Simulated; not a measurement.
# CaO (Lime): vibrational, elastic and dielectric response, part 4 of 4

The task, for CaO (Lime): relax the cell, relax to small forces and stress, compute the phonons at Γ and, if it has a gap, its response to an electric field and compute the elastic constants.

DFT LDA, scalar-relativistic, plane waves, PAW. The steps go on from the part before.

## 6. Elastic constants, atoms relaxed

The input, input.yaml:

```yaml
crystal:
  lattice:
    - [0.0, 2.3539509275, 2.3539509275]
    - [2.3539509275, 0.0, 2.3539509275]
    - [2.3539509275, 2.3539509275, 0.0]
  atoms:
    - { symbol: Ca, position: [0.0, 0.0, 0.0] }
    - { symbol: O, position: [0.5, 0.5, 0.5] }
basis:
  ecutwfc: 420
kpoints:
  mp_grid: { grid: [8, 8, 8] }
hamiltonian:
  xc: lda
scf:
  occupations: { method: fixed }
output:
  forces: true
  stress: true
  eigenvalues: true
elastic:
  mode: relaxed_ion
  stencil: two_point
```

Started as:

```sh
dft run input.yaml --threads 1 --pin off --max-ram 2560MiB --backend cpu --events-out ev --progress --plain --runs-dir out
```

What it wrote:

```text
Warning: RAYON_NUM_THREADS=1 ignored (pool sized by the plan → 1); use --threads N
Engine: dft, aarch64-unknown-linux-gnu
Pseudopotentials: kind: paw
Pseudopotential: Ca, paw, valence charge 10, recommended cutoff 420 eV (normal), Ca.paw
Pseudopotential: O, paw, valence charge 6, recommended cutoff 420 eV (normal), O.paw
Functional definition: SPW92
  exchange = slater_x
  correlation = pw_c
Crystal: 2 atoms, lattice volume = 26.087 Å³
Basis set: ecut = 420 eV, 531 PW (Γ)
Bands: 12, of which v1, the nominal top of the filled ones, is band 8 counted from 1 (7 counted from 0)
Symmetry: 48 space group operations
Space group: Fm-3m (ITA 225), of the structure as read, at distance tolerance 3.0e-5 Å
k-points: 29 of 512
Non-local potential: Ca, projectors of the file, l = 0: 3, l = 1: 2, l = 2: 2
Non-local potential: O, projectors of the file, l = 0: 2, l = 1: 2, l = 2: 1
PAW form: soft (Blöchl's): semilocal exchange-correlation on the pseudo side does not see the compensation charge
PAW frozen core: Ca, regenerated for the run's functional, and the local potential with it (the file was generated under x = pbe(κ = 0.804, μ = 0.2195149727645171), c = pbe(β = 0.06672455060314922))
PAW frozen core: O, regenerated for the run's functional, and the local potential with it (the file was generated under x = pbe(κ = 0.804, μ = 0.2195149727645171), c = pbe(β = 0.06672455060314922))
PAW one-centre angular grid: Ca, 110 points (default); XC on 64 Gauss nodes
PAW one-centre angular grid: O, 110 points (default); XC on 64 Gauss nodes
Initial density: superposition of atomic densities (neutral atoms: chi_scale 0, normalization atom), corrected by the library's trained network
Initial wavefunctions: pseudopotential atomic-orbital guess
Functional: x = slater, c = lda
SCF iter   1: F=—  HF=-2331.659077 eV  |F-HF|=—  |Δ(HF+E_count)|=         —  Δρ=1.71e-2  dr2=7.33e-2  ethr=1.77e-3  ⟨swp⟩=4.6  Hψ=2054  notcnv=0  defer=9
preconditioner: auto → none  [insulator: Δε(μ)=3.188 eV  Ē_g=18.034 eV  n_scr=8 (ndim 8)  ℏωp=27.2 eV  f_vac=0.000  ε∞_Penn≈3.3]
SCF iter   2: F=—  HF=-2331.651759 eV  |F-HF|=—  |Δ(HF+E_count)|=   7.32e-3  Δρ=1.52e-2  dr2=4.71e-2  ethr=4.58e-4  ⟨swp⟩=2.0  Hψ=745  notcnv=0  defer=46
SCF iter   3: F=—  HF=-2331.640077 eV  |F-HF|=—  |Δ(HF+E_count)|=   1.17e-2  Δρ=2.56e-3  dr2=1.00e-3  ethr=2.94e-4  ⟨swp⟩=2.0  Hψ=498  notcnv=0  defer=53
SCF iter   4: F=—  HF=-2331.639773 eV  |F-HF|=—  |Δ(HF+E_count)|=   3.03e-4  Δρ=4.68e-4  dr2=1.44e-5  ethr=6.27e-6  ⟨swp⟩=2.7  Hψ=607  notcnv=0  defer=54
SCF iter   5: F=—  HF=-2331.639768 eV  |F-HF|=—  |Δ(HF+E_count)|=   5.47e-6  Δρ=1.13e-4  dr2=2.69e-6  ethr=9.03e-8  ⟨swp⟩=2.0  Hψ=580  notcnv=0  defer=3
SCF iter   6: F=—  HF=-2331.639765 eV  |F-HF|=—  |Δ(HF+E_count)|=   2.29e-6  Δρ=1.27e-5  dr2=2.59e-8  ethr=1.68e-8  ⟨swp⟩=2.1  Hψ=534  notcnv=0
SCF iter   7: F=—  HF=-2331.639767 eV  |F-HF|=—  |Δ(HF+E_count)|=   2.03e-6  Δρ=1.03e-6  dr2=1.44e-10  ethr=1.62e-10  ⟨swp⟩=2.1  Hψ=451  notcnv=0
SCF iter   8: F=—  HF=-2331.639767 eV  |F-HF|=—  |Δ(HF+E_count)|=  1.82e-12  Δρ=9.32e-8  dr2=1.29e-12  ethr=9.02e-13 (applied; sched 1.00e-12)  ⟨swp⟩=2.2  Hψ=568  notcnv=0
SCF iter   9: F=-2331.639767 eV  HF=-2331.639767 eV  |F-HF|=4.55e-13  |Δ(HF+E_count)|=  4.55e-13  Δρ=1.46e-8  dr2=2.76e-14  ethr=1.00e-12  ⟨swp⟩=4.6  Hψ=1360  notcnv=0
SCF 1 converged in 9 iterations: F = -2331.639767 eV  dr2 = 2.76e-14
Crystal: 2 atoms, lattice volume = 26.035 Å³
Symmetry: 16 space group operations
k-points: 59 of 512
Initial density: handed on by an earlier stage of this run
Initial wavefunctions: those handed on with the density
iter 1 solved again at ethr=4.20e-8 eV; its pass at ethr=3.10e-3 eV (dr2=6.72e-6 eV) is discarded
SCF iter   1: F=—  HF=-2331.639635 eV  |F-HF|=—  |Δ(HF+E_count)|=         —  Δρ=2.50e-4  dr2=1.12e-5  ethr=4.20e-8  ⟨swp⟩=2.2  Hψ=4421  notcnv=0  defer=115
preconditioner: auto → none  [insulator: Δε(μ)=3.443 eV  Ē_g=18.144 eV  n_scr=8 (ndim 8)  ℏωp=27.2 eV  f_vac=0.000  ε∞_Penn≈3.3]
SCF iter   2: F=—  HF=-2331.639630 eV  |F-HF|=—  |Δ(HF+E_count)|=   4.75e-6  Δρ=1.02e-4  dr2=1.91e-6  ethr=4.20e-8  ⟨swp⟩=2.2  Hψ=1008  notcnv=0  defer=57
SCF iter   3: F=—  HF=-2331.639632 eV  |F-HF|=—  |Δ(HF+E_count)|=   1.82e-6  Δρ=9.12e-5  dr2=1.89e-6  ethr=1.19e-8  ⟨swp⟩=2.3  Hψ=1011  notcnv=0  defer=2
SCF iter   4: F=—  HF=-2331.639632 eV  |F-HF|=—  |Δ(HF+E_count)|=   4.38e-7  Δρ=1.10e-5  dr2=1.20e-8  ethr=1.18e-8  ⟨swp⟩=2.0  Hψ=885  notcnv=0  defer=2
SCF iter   5: F=—  HF=-2331.639632 eV  |F-HF|=—  |Δ(HF+E_count)|=   1.40e-9  Δρ=2.32e-6  dr2=4.66e-10  ethr=7.53e-11  ⟨swp⟩=2.7  Hψ=1182  notcnv=0  defer=2
SCF iter   6: F=—  HF=-2331.639632 eV  |F-HF|=—  |Δ(HF+E_count)|=  1.40e-10  Δρ=1.70e-7  dr2=6.05e-12  ethr=2.91e-12  ⟨swp⟩=1.9  Hψ=1075  notcnv=0  defer=2
SCF iter   7: F=-2331.639632 eV  HF=-2331.639632 eV  |F-HF|=0.00e0  |Δ(HF+E_count)|=  2.73e-12  Δρ=2.72e-8  dr2=4.89e-14  ethr=1.00e-12  ⟨swp⟩=3.1  Hψ=2754  notcnv=0
SCF 2 converged in 7 iterations: F = -2331.639632 eV  dr2 = 4.89e-14
Crystal: 2 atoms, lattice volume = 26.139 Å³
iter 1 solved again at ethr=2.59e-10 eV; its pass at ethr=3.10e-3 eV (dr2=4.15e-8 eV) is discarded
SCF iter   1: F=—  HF=-2331.639591 eV  |F-HF|=—  |Δ(HF+E_count)|=         —  Δρ=7.73e-5  dr2=3.92e-8  ethr=2.59e-10  ⟨swp⟩=1.9  Hψ=4037  notcnv=0  defer=63
preconditioner: auto → none  [insulator: Δε(μ)=3.448 eV  Ē_g=18.128 eV  n_scr=8 (ndim 8)  ℏωp=27.2 eV  f_vac=0.000  ε∞_Penn≈3.2]
SCF iter   2: F=—  HF=-2331.639592 eV  |F-HF|=—  |Δ(HF+E_count)|=   9.30e-7  Δρ=3.86e-5  dr2=1.00e-8  ethr=2.45e-10  ⟨swp⟩=1.0  Hψ=708  notcnv=0  defer=63
SCF iter   3: F=—  HF=-2331.639592 eV  |F-HF|=—  |Δ(HF+E_count)|=   3.12e-7  Δρ=6.08e-6  dr2=8.14e-9  ethr=6.26e-11  ⟨swp⟩=2.0  Hψ=885  notcnv=0  defer=63
SCF iter   4: F=—  HF=-2331.639592 eV  |F-HF|=—  |Δ(HF+E_count)|=   1.57e-9  Δρ=6.63e-7  dr2=1.20e-11  ethr=5.08e-11  ⟨swp⟩=2.0  Hψ=885  notcnv=0  defer=63
SCF iter   5: F=—  HF=-2331.639592 eV  |F-HF|=—  |Δ(HF+E_count)|=  6.50e-11  Δρ=6.53e-8  dr2=6.80e-13  ethr=7.53e-14 (applied; sched 1.00e-12)  ⟨swp⟩=2.2  Hψ=996  notcnv=0  defer=63
SCF iter   6: F=-2331.639592 eV  HF=-2331.639592 eV  |F-HF|=0.00e0  |Δ(HF+E_count)|=  4.55e-13  Δρ=7.73e-9  dr2=5.22e-15  ethr=1.00e-12  ⟨swp⟩=4.0  Hψ=2171  notcnv=0
SCF 3 converged in 6 iterations: F = -2331.639592 eV  dr2 = 5.22e-15
Symmetry: 8 space group operations
k-points: 95 of 512
iter 1 solved again at ethr=8.45e-9 eV; its pass at ethr=3.10e-3 eV (dr2=1.35e-6 eV) is discarded
SCF iter   1: F=—  HF=-2331.639676 eV  |F-HF|=—  |Δ(HF+E_count)|=         —  Δρ=9.33e-5  dr2=7.80e-7  ethr=8.45e-9  ⟨swp⟩=3.2  Hψ=7520  notcnv=0  defer=187
preconditioner: auto → none  [insulator: Δε(μ)=3.447 eV  Ē_g=18.136 eV  n_scr=8 (ndim 8)  ℏωp=27.2 eV  f_vac=0.000  ε∞_Penn≈3.2]
SCF iter   2: F=—  HF=-2331.639676 eV  |F-HF|=—  |Δ(HF+E_count)|=   3.33e-7  Δρ=4.54e-5  dr2=1.79e-7  ethr=4.88e-9  ⟨swp⟩=1.0  Hψ=1140  notcnv=0  defer=187
SCF iter   3: F=—  HF=-2331.639676 eV  |F-HF|=—  |Δ(HF+E_count)|=   1.40e-7  Δρ=1.05e-5  dr2=2.49e-8  ethr=1.12e-9  ⟨swp⟩=2.4  Hψ=1782  notcnv=0  defer=187
SCF iter   4: F=—  HF=-2331.639676 eV  |F-HF|=—  |Δ(HF+E_count)|=   5.39e-9  Δρ=2.91e-6  dr2=1.45e-9  ethr=1.56e-10  ⟨swp⟩=2.0  Hψ=1439  notcnv=0  defer=187
SCF iter   5: F=—  HF=-2331.639676 eV  |F-HF|=—  |Δ(HF+E_count)|=  2.03e-10  Δρ=5.02e-7  dr2=4.02e-11  ethr=9.04e-12  ⟨swp⟩=2.1  Hψ=1387  notcnv=0  defer=187
SCF iter   6: F=—  HF=-2331.639676 eV  |F-HF|=—  |Δ(HF+E_count)|=  4.55e-13  Δρ=3.59e-8  dr2=1.51e-13  ethr=2.51e-13 (applied; sched 1.00e-12)  ⟨swp⟩=2.1  Hψ=1454  notcnv=0  defer=187
SCF iter   7: F=-2331.639676 eV  HF=-2331.639676 eV  |F-HF|=0.00e0  |Δ(HF+E_count)|=  4.55e-13  Δρ=3.03e-9  dr2=1.26e-15  ethr=1.00e-12  ⟨swp⟩=4.0  Hψ=3478  notcnv=0
SCF 4 converged in 7 iterations: F = -2331.639676 eV  dr2 = 1.26e-15
iter 1 solved again at ethr=1.10e-10 eV; its pass at ethr=3.10e-3 eV (dr2=1.76e-8 eV) is discarded
SCF iter   1: F=—  HF=-2331.639676 eV  |F-HF|=—  |Δ(HF+E_count)|=         —  Δρ=4.05e-5  dr2=1.51e-8  ethr=1.10e-10  ⟨swp⟩=1.6  Hψ=6329  notcnv=0  defer=100
SCF iter   2: F=—  HF=-2331.639676 eV  |F-HF|=—  |Δ(HF+E_count)|=   2.44e-7  Δρ=2.02e-5  dr2=6.66e-9  ethr=9.43e-11  ⟨swp⟩=2.0  Hψ=1430  notcnv=0  defer=100
SCF iter   3: F=—  HF=-2331.639676 eV  |F-HF|=—  |Δ(HF+E_count)|=   6.54e-8  Δρ=9.80e-6  dr2=4.00e-9  ethr=4.16e-11  ⟨swp⟩=2.0  Hψ=1445  notcnv=0  defer=100
SCF iter   4: F=—  HF=-2331.639676 eV  |F-HF|=—  |Δ(HF+E_count)|=   1.54e-8  Δρ=5.68e-7  dr2=7.61e-12  ethr=2.50e-11  ⟨swp⟩=2.0  Hψ=1425  notcnv=0  defer=100
SCF iter   5: F=—  HF=-2331.639676 eV  |F-HF|=—  |Δ(HF+E_count)|=  5.50e-11  Δρ=7.56e-8  dr2=2.50e-13  ethr=4.75e-14 (applied; sched 1.00e-12)  ⟨swp⟩=2.5  Hψ=1681  notcnv=0  defer=100
SCF iter   6: F=-2331.639676 eV  HF=-2331.639676 eV  |F-HF|=4.55e-13  |Δ(HF+E_count)|=  4.55e-13  Δρ=5.95e-9  dr2=5.92e-15  ethr=1.00e-12  ⟨swp⟩=3.8  Hψ=3151  notcnv=0
SCF 5 converged in 6 iterations: F = -2331.639676 eV  dr2 = 5.92e-15
SCF converged after 9 iterations
Free energy (F): -2331.639767 eV
Harris-Foulkes:  -2331.639767 eV  (|F-HF|=4.55e-13)
Internal energy: -2331.639767 eV  (E = F + TS)
E sigma→0 (E₀):  -2331.639767 eV
Fermi energy:    7.994775 eV
--- Per-component energies (eV) ---
  E_band       = -91.621037
  E_kinetic    = 455.924029
  E_local      = -860.146512  (includes V_loc(G=0)·N_el)
  E_nonlocal   = 117.007215
  E_hartree    = 282.468953
  E_xc         = -210.280411
  E_vxc        = -266.606714  (∫ρ·V_xc dr)
  E_paw        = -963.426020  (= ΣΔE_a)
  E_vpaw       = -102.739445  (= ΣTr[D̂ρ^β])
  E_aug_tail   = 0.002488  (compensation charges beyond the density's cutoff)
  E_ewald      = -1153.569597
  E_core_change = 0.380087  (= ΣΔE_core)
  E_smearing   = -0.000000  (= −TS)
  E_closure    = 0.000000  (closes the sum)
  Σ components = -2331.639767   (vs F -2331.639767, Δ=0.00e0)
--- Forces (eV/Å), atoms counted from 1 ---
  atom   1  Ca    -0.00000000     0.00000000    -0.00000000
  atom   2  O      0.00000000     0.00000000     0.00000000
  max |Σ_I F_I| component: 1.95e-29 eV/Å
--- Stress (GPa, compression-positive) ---
       -0.007131      -0.000000      -0.000000
        0.000000      -0.007131      -0.000000
        0.000000      -0.000000      -0.007131
  P = ⅓ Tr σ = -0.0071 GPa (-0.071 kbar)
--- Band table (eV; the first three rows and the last of 29) ---
  k-point 0: bands = ["-28.9087", "-9.8520", "-9.8520", "-9.8520", "-7.3324", "7.9948", "7.9948", "7.9948", "13.0830", "14.2648", "14.2648", "14.2648"]
  k-point 1: bands = ["-28.8878", "-10.1511", "-9.8617", "-9.8617", "-7.0269", "7.4269", "7.7558", "7.7558", "13.7761", "14.2286", "14.5553", "14.5553"]
  k-point 2: bands = ["-28.8369", "-10.7076", "-9.8848", "-9.8848", "-6.4520", "6.3513", "7.2496", "7.2496", "14.3158", "15.2637", "15.3212", "15.3212"]
  k-point 28: bands = ["-28.7196", "-10.4365", "-10.3942", "-10.3942", "-6.5536", "6.5878", "6.9274", "6.9274", "14.3827", "14.3827", "16.8154", "17.9650"]
--- Elastic constants: 2 strain directions × 2 members + reference (group order 48) ---
  dense FFT box of the reference and of every strained cell: 24×24×24
  strains applied: 11, 23; error gains: componentwise 1.00 (the most a stress slope's error grows in a printed constant), spectral 1.73 (1 for all six strains in a standard setting)
  C = ∂σ_k/∂η_j (tension-positive GPa; Voigt order 11 22 33 23 13 12):
       260.351     63.062     63.062      0.000     -0.000     -0.000
        63.062    260.351     63.062      0.000     -0.000      0.000
        63.062     63.062    260.351      0.000      0.000      0.000
         0.000     -0.000     -0.000     79.994     -0.000     -0.000
        -0.000      0.000     -0.000      0.000     79.994      0.000
        -0.000      0.000      0.000     -0.000     -0.000     79.994
  reference stress σ⁰ (GPa):      0.007      0.007      0.007      0.000     -0.000     -0.000
  C* (energy form; C + prestress term) asymmetry max|C*_kj − C*_jk| = 2.132e-14 GPa — a small one proves nothing (zero by symmetry where the batch's group is 432, −43m or m−3m); a large one is finite-difference/SCF noise where every solve meets its electron count
  moduli (Voigt/Reuss/Hill, GPa): K = 128.83/128.83/128.83   G = 87.45/86.54/87.00   E = 213.04   ν = 0.224
  mechanically stable: yes (min eigenvalue of sym C = 79.99 GPa)
  strain η (Voigt 11):  stress-route row diagonal C_11 = 260.35 GPa, energy-path curvature d²(F+E_count+ΔE)/dδ²/Ω₀ = 263.01 GPa
         δ    σ_11 (GPa)             F (eV)   n_scf  n_hpsi   n_pw
    -2.000e-3      -0.5204       -2331.6396316       7   13120    531   relax 0 steps, max|allowed force component| 2.21e-29 eV/Å
     2.000e-3       0.5210       -2331.6395924       6   10466    531   relax 0 steps, max|allowed force component| 5.47e-30 eV/Å
  strain η (Voigt 23):  stress-route row diagonal C_44 = 79.99 GPa, energy-path curvature d²(F+E_count+ΔE)/dδ²/Ω₀ = 82.57 GPa
         δ    σ_23 (GPa)             F (eV)   n_scf  n_hpsi   n_pw
    -2.000e-3      -0.1600       -2331.6396762       7   19494    531   relax 0 steps, max|allowed force component| 3.87e-29 eV/Å
     2.000e-3       0.1600       -2331.6396762       6   16729    531   relax 0 steps, max|allowed force component| 1.48e-30 eV/Å
```

Wall time 9.8 s (1 thread of an Arm CPU, shared host); peak memory 0.29 GiB.

What follows for a polycrystal (Hill averages; density 3.570 g/cm³):

| quantity | value |
| --- | --- |
| bulk modulus B | 128.8 GPa |
| shear modulus G | 87.0 GPa |
| B/G | 1.48 |
| universal anisotropy index | 0.05 |
| sound speeds v_l, v_t | 8282, 4937 m/s |
| Debye temperature Θ | 691 K |

Young's modulus by Cartesian direction:

```tsv
direction	E (GPa)
(1, 0, 0)	236
(0, 1, 0)	236
(0, 0, 1)	236
(1, 1, 0)	207
(1, 0, 1)	207
(0, 1, 1)	207
(1, 1, 1)	199
```

## 7. What came out

The summary covers parts 1 to 4. Changes of volume or cell count from the first structure of part 1.

| quantity | value |
| --- | --- |
| relaxed cell (conventional) | a = 4.708 Å, b = 4.708 Å, c = 4.708 Å, α = 90.00°, β = 90.00°, γ = 90.00° |
| space group (0.01 Å) | Fm-3m (No. 225) |
| volume | 13.04 Å³/atom |
| formation energy (elements from runs with the same settings, not shown) | -3.34 eV/atom |
| optical modes at Γ (without the LO field) | 290 cm⁻¹ |
| ε∞, principal values | 3.88 |
| ε0 with the ions free | 14.9 |
| mean Born charges | Ca +2.37, O -2.37 e |
| LO modes for q along x | 569 cm⁻¹ |
| C11, C12, C44 (relaxed-ion) | 260, 63, 80 GPa |
| B, G, E (Hill) (relaxed-ion) | 129, 87, 213 GPa |
| Poisson ratio (relaxed-ion) | 0.22 |
| Debye temperature | 691 K |

What this shows: Relaxation lowered the volume by 6.4 %. LDA usually gives cells that are too small. Against the measured lattice constant a of CaO, 4.8105 Å (a printed reference work, textbook), the calculated 4.708 Å is off by -2.1 %. That is the cell relaxed with LDA, without thermal expansion or zero-point motion. All optical modes at Γ are real, so no distortion that keeps the cell lowers the energy to second order; that says nothing of other wave vectors. The ions give 74 % of the static dielectric constant. It is stable against strain: the least eigenvalue of C is 80 GPa. By Pugh's rule of thumb B/G = 1.48 (under 1.75) points to a brittle solid; Young's modulus ranges from about 199 to 236 GPa with direction.
